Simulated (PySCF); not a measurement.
# C5H5N (pyridine) at 6 levels

Aim: a comparison of 6 runs (HF/STO-3G, B3LYP/6-31G*, PBE0/def2-SVP, B3LYP/6-311G**, CCSD(T)/6-31G) of C5H5N (pyridine). Input form: a Python script.

The calculation is run with PySCF 2.14.0.

**Experimental background.**

Pyridine, C₅H₅N: measured properties of the free molecule

Energy-resolved positron annihilation on the gas gives a positron-molecule binding energy of 186 ± 5 meV [1]. It is read from the downshift of the C–H stretch resonance, which appears as a single prominent, well-resolved peak near 0.19 eV, with a broad, fairly flat region of enhanced annihilation below it [1].

The other values are compiled ones from reference works and serve as general checks rather than fine tests.

For removal of an electron, the first ionization energy is listed as 9.26 eV [4] and 9.30 eV [5]. Both lie close to the adiabatic threshold, so they are best compared with the energy difference between the relaxed cation and the relaxed neutral molecule; a vertical ionization energy is higher by a few tenths of an eV. For electron attachment, the vertical affinity is −0.60 eV [5]: the anion is a short-lived resonance that lies above the neutral molecule and a free electron, not a bound state.

Among electric properties, the dipole moment is given as 2.19 D in two reference works [2, 3], and the positron study quotes the same figure [1]. The mean polarisability is 9.5 Å³ at 298 K in one compilation [2]; another gives 9.20 Å³ [6], an older electronic value that probably comes from solution data.

Nuclear quadrupole coupling probes the electric field gradient at nitrogen. The largest principal component of the ¹⁴N coupling, eQq/h, is −4.88 ± 0.04 MHz, with an asymmetry parameter of 0.405 ± 0.005 in magnitude [8]. These are older gas-phase values; later microwave work gives a coupling slightly larger in magnitude.

Structural data give a ring C–N bond length of 1.33 Å and a C–N–C angle of 117° [7]. Both are rounded, and the bond length is slightly short against microwave structures, so it should not be used to test differences of about 0.01 Å.

Sources

[1] "Positron annihilation and binding in aromatic and other ring molecules" (2023, arXiv:2312.02779)
[2] a printed reference work, on solvent effects in anion coordination chemistry
[3] a printed reference work, on electric dipole moments of organic molecules
[4] a printed reference work, on atmospheric pressure photoionization in mass spectrometry
[5] a printed reference work, on absolute electronegativity and hardness of atoms and ligands
[6] a printed reference work, on dielectric and polar properties of organic molecules
[7] a printed reference work, on structures of covalent nitrogen compounds and metal amides
[8] a printed reference work, on nuclear quadrupole coupling constants of molecules

The runs below aren't set against these values.

## (1) Starting point

The species is C5H5N (11 atoms), meant as a singlet with charge 0. SMILES: `c1ccncc1`. The coordinates come from a PBE0-D4/def2-TZVP relaxation.

Bond lengths: C1–C2 1.385 Å, C2–C3 1.387 Å, C3–N4 1.328 Å, N4–C5 1.328 Å, C1–C6 1.385 Å, C5–C6 1.387 Å, C1–H7 1.084 Å, C2–H8 1.083 Å, C3–H9 1.087 Å, C5–H10 1.087 Å, C6–H11 1.083 Å. Some angles: C1–C2–C3 118.4°, C2–C1–C6 118.5°, C2–C3–N4 123.7°, C3–N4–C5 117.3°, N4–C5–C6 123.7°, C1–C6–C5 118.4°, C1–C2–H8 121.3°, C3–C2–H8 120.3°, C2–C1–H7 120.7°, C6–C1–H7 120.7°.

## (2) Energy and forces at HF/STO-3G (run 1)

File run.py:

```python
# c1ccncc1
import pyscf.grad
from pyscf import gto

mol = gto.M(
    atom='''
C     -1.261808    -1.447096    -1.161218
C     -0.796387    -1.823529     1.386719
C      0.690185    -0.075910     2.655197
N      1.697692     1.946985     1.562350
C      1.236731     2.285813    -0.881878
C     -0.222893     0.654601    -2.324703
H     -2.413936    -2.768487    -2.221524
H     -1.566621    -3.438565     2.381679
H      1.090693    -0.317172     4.654962
H      2.078548     3.951757    -1.738416
H     -0.532166     1.031601    -4.313130
''',
    verbose=3,
    max_memory=1860,
    spin=0,
    basis='sto-3g',
    unit='bohr',
)

hf = mol.RHF()
hf.conv_tol = 1e-10
hf.kernel()
if not hf.converged:
    hf = hf.newton().run(hf.mo_coeff, hf.mo_occ)

etot = hf.e_tot
print('E(%s) = %.9f' % ('HF', etot))
grad = hf.Gradients().kernel()
dip = hf.dip_moment()
pop, q = hf.mulliken_pop()
```

Started as:

```console
$ OMP_NUM_THREADS=1 python run.py
```

Output:

```text
converged SCF energy = -243.637020904394
[... 9 lines left out ...]
Dipole moment(X, Y, Z, Debye): -1.14691, -1.31533, -1.05548
[... 47 lines left out ...]
charge of   10H =      0.07319
```

Run time: 5.7 s. Hardware: 1 thread of Intel Xeon at 2.50GHz (Skylake/Cascade Lake), shared host; peak memory 0.12 GiB.

## (3) Energy and forces at B3LYP/6-31G(d) (spherical functions) (run 2)

File input.py:

```python
from pyscf import gto, dft

mol = gto.M(
    atom='''
C     -1.261808    -1.447096    -1.161218
C     -0.796387    -1.823529     1.386719
C      0.690185    -0.075910     2.655197
N      1.697692     1.946985     1.562350
C      1.236731     2.285813    -0.881878
C     -0.222893     0.654601    -2.324703
H     -2.413936    -2.768487    -2.221524
H     -1.566621    -3.438565     2.381679
H      1.090693    -0.317172     4.654962
H      2.078548     3.951757    -1.738416
H     -0.532166     1.031601    -4.313130
''',
    verbose=4,
    spin=0,
    unit='bohr',
    max_memory=1860,
    basis='6-31g*',
)

mf = dft.RKS(mol, xc='b3lyp')
mf.grids.level = 5
mf.conv_tol = 1e-10
mf.kernel()
if not mf.converged:
    mf = mf.newton().run(mf.mo_coeff, mf.mo_occ)

energy = mf.e_tot
print(f'total energy: {energy:.8f} hartree')
grad = mf.nuc_grad_method().kernel()
mf.analyze()
```

Started as:

```console
$ OMP_NUM_THREADS=1 python input.py
```

Output:

```text
PySCF version 2.14.0

[... 107 lines left out ...]
MO #4   energy= -10.2013389564494  occ= 2
[... 17 lines left out ...]
MO #22  energy= -0.0199946270440381 occ= 0
[... 17 lines left out ...]
MO #40  energy= 0.596316642463216  occ= 0
[... 17 lines left out ...]
MO #58  energy= 1.07462890009233   occ= 0
[... 17 lines left out ...]
MO #76  energy= 2.06791603287121   occ= 0
[... 17 lines left out ...]
MO #94  energy= 3.41436568467972   occ= 0
[... 108 lines left out ...]
Dipole moment(X, Y, Z, Debye): -1.21887, -1.39788, -1.12172
```

Run time: 91 s. Hardware: 1 thread of Intel Xeon at 2.50GHz (Skylake/Cascade Lake), shared host; peak memory 0.96 GiB.

Runs 3 to 5 aren't shown in full; the table further down has their settings and results.

## (4) The energy at CCSD(T)/6-31G (run 6)

File run.py:

```python
from pyscf import gto, scf, cc

system = gto.M(
    atom='''
C   -0.667720  -0.765770  -0.614490
C   -0.421430  -0.964970   0.733820
C    0.365230  -0.040170   1.405070
N    0.898380   1.030300   0.826760
C    0.654450   1.209600  -0.466670
C   -0.117950   0.346400  -1.230180
H   -1.277400  -1.465020  -1.175580
H   -0.829020  -1.819610   1.260330
H    0.577170  -0.167840   2.463300
H    1.099920   2.091180  -0.919930
H   -0.281610   0.545900  -2.282410
''',
    spin=0,
    charge=0,
    verbose=4,
    max_memory=1860,
    basis='6-31g',
)

mf = scf.RHF(system)
mf.conv_tol = 1e-10
mf.kernel()
if not mf.converged:
    mf = mf.newton().run(mf.mo_coeff, mf.mo_occ)

mycc = cc.CCSD(mf, frozen=6)
mycc.kernel()
e_t = mycc.ccsd_t()
etot = mycc.e_tot + e_t
print('E(%s) = %.9f' % ('CCSD(T)', etot))
mf.analyze()
```

Started as:

```console
$ OMP_NUM_THREADS=1 python run.py
```

Output:

```text
PySCF version 2.14.0

[... 103 lines left out ...]
Two-electron Coulomb Energy =          323.087798859893780
[... 14 lines left out ...]
MO #12  energy= -0.727404314554239 occ= 2
[... 12 lines left out ...]
MO #25  energy= 0.280337650804964  occ= 0
[... 12 lines left out ...]
MO #38  energy= 0.819309413193512  occ= 0
[... 12 lines left out ...]
MO #51  energy= 1.13279748352475   occ= 0
[... 12 lines left out ...]
MO #64  energy= 2.10060258151239   occ= 0
[... 78 lines left out ...]
Dipole moment(X, Y, Z, Debye): -1.50602, -1.72721, -1.38599
```

Run time: 17 s. Hardware: 1 thread of Intel Xeon at 2.50GHz (Skylake/Cascade Lake), shared host; peak memory 0.24 GiB.

## (5) The series

| run | level | integration grid | Cartesian functions | energy (Eh) | dipole moment (D) of the reference | HOMO energy (eV) | LUMO energy (eV) | wall time |
| --- | --- | --- | --- | --- | --- | --- | --- | --- |
| 1 | HF/STO-3G | – | no | -243.637021 | 2.04 | -8.21 | 6.71 | 5.7 s |
| 2 | B3LYP/6-31G* (spherical functions) | 5 | no | -248.279058 | 2.17 | -6.83 | -0.54 | 91 s |
| 3 | B3LYP/6-31G* (Cartesian functions) | 5 | yes | -248.284385 | 2.17 | -6.83 | -0.55 | 80 s |
| 4 | PBE0/def2-SVP | 5 | no | -247.810197 | 2.17 | -7.26 | -0.67 | 100 s |
| 5 | B3LYP/6-311G** | 5 | no | -248.346578 | 2.17 | -7.04 | -0.86 | 2.4 min |
| 6 | CCSD(T)/6-31G | – | no | -247.185734 | 2.68 | -9.60 | 3.32 | 17 s |

## (6) What came out

```
                                          quantity          value
                               run 6: total energy  -247.18573 Eh
       run 6: dipole moment (Hartree–Fock density)         2.68 D
        run 6: HOMO energy (Hartree–Fock orbitals)       -9.60 eV
        run 6: LUMO energy (Hartree–Fock orbitals)        3.32 eV
      run 6: HOMO–LUMO gap (Hartree–Fock orbitals)       12.92 eV
run 6: correlation energy (6 core orbitals frozen)     -592.9 mEh
                             run 6: (T) correction     -21.98 mEh
                              run 6: T1 diagnostic          0.011
```

In words: Over runs 1, 2, 3, 4, 5 the dipole moment (its size) runs from 2.04 D (HF/STO-3G) to 2.17 D (B3LYP/6-311G**). The two ends differ in method and basis. Over runs 1, 2, 3, 4, 5 the HOMO–LUMO gap runs from 6.18 eV (B3LYP/6-311G**) to 14.92 eV (HF/STO-3G). Totals of different functionals can't be ranked against each other. In run 1 the basis is minimal, so the values are rough. All runs together took 7.3 min, the longest 2.4 min.
